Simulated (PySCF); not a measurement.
# C₄H₄O: electronic structure in real space

Aim: take C₄H₄O and compute its lowest excited states, see where an electron leaves and enters and pull one bond apart with RHF, UHF and CASSCF.

Computed with PySCF 2.14.0. Level: levels as typed in each script, gas phase, geometry from GFN2-xTB.

**1. The starting structure**

SMILES `c1ccoc1`, 9 atoms, charge 0, spin multiplicity 1.

Bond lengths: C1–C2 1.417 Å, C1–C5 1.360 Å, C1–H6 1.070 Å, C2–C3 1.360 Å, C2–H7 1.070 Å, C3–O4 1.342 Å, C3–H8 1.072 Å, O4–C5 1.343 Å, C5–H9 1.072 Å. Angles: C2–C1–C5 105.8°, C2–C1–H6 127.0°, C5–C1–H6 127.1°, C1–C2–C3 105.8°, C1–C2–H7 127.0°, C3–C2–H7 127.1°, C2–C3–O4 110.7°, C2–C3–H8 132.0°, O4–C3–H8 117.3°, C3–O4–C5 107.0°, C1–C5–O4 110.6°, C1–C5–H9 132.0°, O4–C5–H9 117.3°.

Geometry (Å):

```
C     0.7180   -0.9487    0.0000
C    -0.6989   -0.9625    0.0000
C    -1.0825    0.3419    0.0000
O    -0.0121    1.1509    0.0000
C     1.0761    0.3629    0.0000
H     1.3711   -1.7969    0.0000
H    -1.3354   -1.8232    0.0000
H    -2.0489    0.8056    0.0000
H     2.0333    0.8453    0.0000
```

**2. Excited states (wB97X/def2-svpd)**

input.py

```python
import numpy as np
from pyscf import gto, scf, dft, tdscf
from pyscf.scf import atom_ks, atom_hf
from scipy.linalg import block_diag

def solve(mol, dm0=None, hcore=None):
    mf = (dft.UKS if mol.spin else dft.RKS)(mol, xc='wb97x')
    mf.grids.level = 3
    mf = mf.density_fit(auxbasis='def2-universal-jkfit')
    mf.conv_tol, mf.max_cycle = 1e-8, 80
    if hcore is not None:
        mf.get_hcore = lambda *args: hcore
    mf.kernel(dm0)
    if not mf.converged:
        mf = mf.newton().run(mf.mo_coeff, mf.mo_occ, max_cycle=30)
    assert mf.converged, 'SCF not converged'
    return mf

mol = gto.M(atom='''
C      0.71796    -0.94871     0.00000
C     -0.69887    -0.96251     0.00000
C     -1.08247     0.34192     0.00000
O     -0.01206     1.15091     0.00000
C      1.07609     0.36294     0.00000
H      1.37109    -1.79687     0.00000
H     -1.33535    -1.82322     0.00000
H     -2.04894     0.80560     0.00000
H      2.03335     0.84534     0.00000
''', basis='def2-svpd', charge=0, spin=0, verbose=4)
mf = solve(mol)
td = mf.TDA()
td.nstates, td.singlet, td.conv_tol = 5, True, 1e-5
td.kernel()
td.analyze()
x, y = np.array([p[0] for p in td.xy]), np.array([p[1] + 0 * p[0] for p in td.xy])
f, mu = td.oscillator_strength(), td.transition_dipole()
nto = [td.get_nto(state=i + 1, verbose=4) for i in range(len(td.e))]
# spherically averaged free atoms, for the promolecule
atm = atom_ks.get_atm_nrks(mol, xc='wb97x')
pro = block_diag(*[(atm[a[0]][2] * atm[a[0]][3]) @ atm[a[0]][2].T for a in mol._atom])
np.savez('result.npz', e=td.e, f=f, ok=td.converged, w=[n[0] for n in nto], nto=[n[1] for n in nto], x=x, y=y, c=mf.mo_coeff, occ=mf.mo_occ, eps=mf.mo_energy, pro=pro, mu=mu)
```

On the command line:

```console
$ OMP_NUM_THREADS=1 python input.py
```

**4. Removing and adding an electron (M06-2X/6-311g**)**

input.py

```python
import numpy as np
from pyscf import gto, scf, dft
from pyscf.scf import atom_ks, atom_hf
from scipy.linalg import block_diag

def solve(mol, dm0=None, hcore=None):
    mf = (dft.UKS if mol.spin else dft.RKS)(mol, xc='m062x')
    mf.grids.level = 3
    mf = mf.density_fit(auxbasis='def2-universal-jkfit')
    mf.conv_tol, mf.max_cycle = 1e-8, 80
    if hcore is not None:
        mf.get_hcore = lambda *args: hcore
    mf.kernel(dm0)
    if not mf.converged:
        mf = mf.newton().run(mf.mo_coeff, mf.mo_occ, max_cycle=30)
    assert mf.converged, 'SCF not converged'
    return mf

mol = gto.M(atom='''
C      0.71796    -0.94871     0.00000
C     -0.69887    -0.96251     0.00000
C     -1.08247     0.34192     0.00000
O     -0.01206     1.15091     0.00000
C      1.07609     0.36294     0.00000
H      1.37109    -1.79687     0.00000
H     -1.33535    -1.82322     0.00000
H     -2.04894     0.80560     0.00000
H      2.03335     0.84534     0.00000
''', basis='6-311g**', charge=0, spin=0, verbose=4)
mf = solve(mol)
out = dict(e0=mf.e_tot, dm0=mf.make_rdm1(), c=mf.mo_coeff, occ=mf.mo_occ, eps=mf.mo_energy)
for name, dq, spin in [('cation', 1, 1), ('anion', -1, 1)]:
    ion = mol.copy().set(charge=mol.charge + dq, spin=spin).build()
    mi = solve(ion)
    if spin and dq > 0 and mol.nao < 130:
        c, _, stable, _ = mi.stability(return_status=True)
        if not stable:
            mi = solve(ion, mi.make_rdm1(c, mi.mo_occ))
    print(name, 'vertical energy change / eV', (mi.e_tot - mf.e_tot) * 27.211386)
    out.update({'e_' + name: mi.e_tot, 'dm_' + name: mi.make_rdm1(), 's2_' + name: mi.spin_square()[0], 'eps_' + name: mi.mo_energy, 'occ_' + name: mi.mo_occ})
# spherically averaged free atoms, for the promolecule
atm = atom_ks.get_atm_nrks(mol, xc='m062x')
pro = block_diag(*[(atm[a[0]][2] * atm[a[0]][3]) @ atm[a[0]][2].T for a in mol._atom])
np.savez('result.npz', pro=pro, **out)
```

**6. Stretching a bond (def2-svp)**

input.py

```python
import numpy as np
from pyscf import gto, scf, mcscf

mol = gto.M(atom='''
C      0.71796    -0.94871     0.00000
C     -0.69887    -0.96251     0.00000
C     -1.08247     0.34192     0.00000
O     -0.01206     1.15091     0.00000
C      1.07609     0.36294     0.00000
H      1.37109    -1.79687     0.00000
H     -1.33535    -1.82322     0.00000
H     -2.04894     0.80560     0.00000
H      2.03335     0.84534     0.00000
''', basis='def2-svp', charge=0, spin=0, verbose=4)
# stretch the bond between atoms 5 and 9, from long to short, fragments rigid
a, b, move = 4, 8, [8]
xyz = mol.atom_coords(unit='Angstrom')
u = xyz[b] - xyz[a]
r0 = np.linalg.norm(u)
rows, last, dm_u = [], None, None
for r in [3.0, 2.35, 1.93, 1.66, 1.44, 1.28, 1.18, 1.07, 0.98]:
    new = xyz.copy()
    new[move] += u / r0 * (r - r0)
    m = mol.set_geom_(new, unit='Angstrom', inplace=False)
    rhf = scf.RHF(m).density_fit(auxbasis='def2-universal-jkfit').run()
    uhf = scf.UHF(m).density_fit(auxbasis='def2-universal-jkfit').newton()
    if dm_u is None:
        c = rhf.mo_coeff
        h = m.nelectron // 2 - 1
        ca, cb = c.copy(), c.copy()
        ca[:, h], cb[:, h] = (c[:, h] + c[:, h + 1]) / 2**.5, (c[:, h] - c[:, h + 1]) / 2**.5
        dm_u = np.array([x[:, :h + 1] @ x[:, :h + 1].T for x in (ca, cb)])
    uhf.kernel(dm0=dm_u)
    for _ in range(3):
        c, _, stable, _ = uhf.stability(return_status=True)
        if stable:
            break
        uhf.kernel(c, uhf.mo_occ)
    dm_u = uhf.make_rdm1()
    mc = mcscf.CASSCF(rhf, 2, 2)
    mc.natorb = True
    mc.fix_spin_(ss=0)
    guess = mcscf.addons.make_natural_orbitals(uhf)[1] if last is None else mcscf.project_init_guess(mc, last.mo_coeff, last.mol)
    mc.kernel(guess)
    last = mc
    act = slice(mc.ncore, mc.ncore + mc.ncas)
    print('r %.3f  RHF %.6f  UHF %.6f  <S^2> %.3f  CASSCF %.6f  occupations' % (r, rhf.e_tot, uhf.e_tot, uhf.spin_square()[0], mc.e_tot), mc.mo_occ[act].round(4))
    rows.append((new, rhf.e_tot, uhf.e_tot, uhf.spin_square()[0], mc.e_tot, mc.mo_occ[act], mc.mo_coeff[:, act], dm_u[0] - dm_u[1], rhf.converged and uhf.converged and mc.converged))
    np.savez('result.npz', **{k: [row[i] for row in rows] for i, k in enumerate('xyz rhf uhf s2 cas occ c spin ok'.split())})
```

(Steps that only read results are left out.)

What does the calculation give? Wanted: lowest singlet excitation; vertical ionisation energy; vertical electron affinity.

As calculated:

| quantity | value |
| --- | --- |
| lowest singlet excitation (wB97X/def2-svpd) | 6.74 eV |
| vertical ionisation energy (M06-2X/6-311g**) | 8.99 eV |
| vertical electron affinity (M06-2X/6-311g**) | -2.65 eV |
| cost of the stretch to 3.0 Å, CASSCF and RHF (def2-svp) | 4.9 and 8.3 eV |

What this shows: The ionisation energy from two SCF runs, 8.99 eV, lies 1.3 eV above −ε(HOMO) = 7.70 eV of the same level, M06-2X/6-311g**, since self-interaction lifts this functional's HOMO. RHF rises too steeply at long distance, since it keeps both electrons in one orbital and so mixes in ionic fragments. All values hold at the given geometry, in the gas phase.

**Sources of the measured values.**

Furan is a planar aromatic ring of four carbon atoms and one oxygen, with C₂ᵥ symmetry. The atoms are numbered from oxygen, so that C2 and C5 are the α carbons and C3 and C4 the β carbons.

A compiled substitution structure from microwave spectroscopy has C–O bonds of 1.362 Å, C2–C3 bonds of 1.361 Å, a C3–C4 bond of 1.431 Å and a C–O–C angle of 106.6° [6]. Substitution lengths contain residual vibrational effects and can differ from equilibrium ones by a few thousandths of an ångström. The C3–C4 bond is clearly the longest in the ring, but the 0.001 Å between C–O and C2–C3 does not settle their order at equilibrium. The electric dipole moment is given in a reference work as 0.66 D [5].

The first ionisation energy is listed in reference works as 8.88 eV [2] and 8.883 eV [3], which are the same to within rounding. A compiled O 1s binding energy from X-ray photoelectron spectroscopy is 539.4 ± 0.2 eV [4].

At the carbon K-edge, the static X-ray absorption spectrum of un-pumped furan gas, taken in transmission with an attosecond high-harmonic source, has a double peak at about 285.6 and 286.5 eV [7]. The two peaks are assigned to C 1s → π* transitions of the two inequivalent kinds of carbon [7]. They are excitation energies, to be compared with core-excited states and not with C 1s ionisation energies. Their separation is about 0.9 eV.

Positrons bind to the molecule with an energy of 52 ± 5 meV, derived from the shift of the C–H stretch resonance in the energy-resolved annihilation spectrum of the gas [1].

Sources

[1] "Positron annihilation and binding in aromatic and other ring molecules" (2023, arXiv:2312.02779)
[2] a printed reference work, on atmospheric pressure photoionization in mass spectrometry
[3] a printed reference work, on ionisation energies and formation enthalpies of molecules
[4] a printed reference work, on core-level binding energies of small gas molecules
[5] a printed reference work, on electric dipole moments of carbon-containing molecules
[6] a printed reference work, on microwave structures of aromatic five-membered ring molecules
[7] "Non-Adiabatic Electronic and Vibrational Ring-Opening Dynamics resolved with Attosecond Core-Level Spectroscopy" (2022, arXiv:2209.04330)

Timing: 3 timed runs behind this (inputs of 9 atoms) took 4.5 to 6.7 min of wall time each, on one thread of Arm Neoverse V2. The hosts were shared with other jobs, which can slow a run.
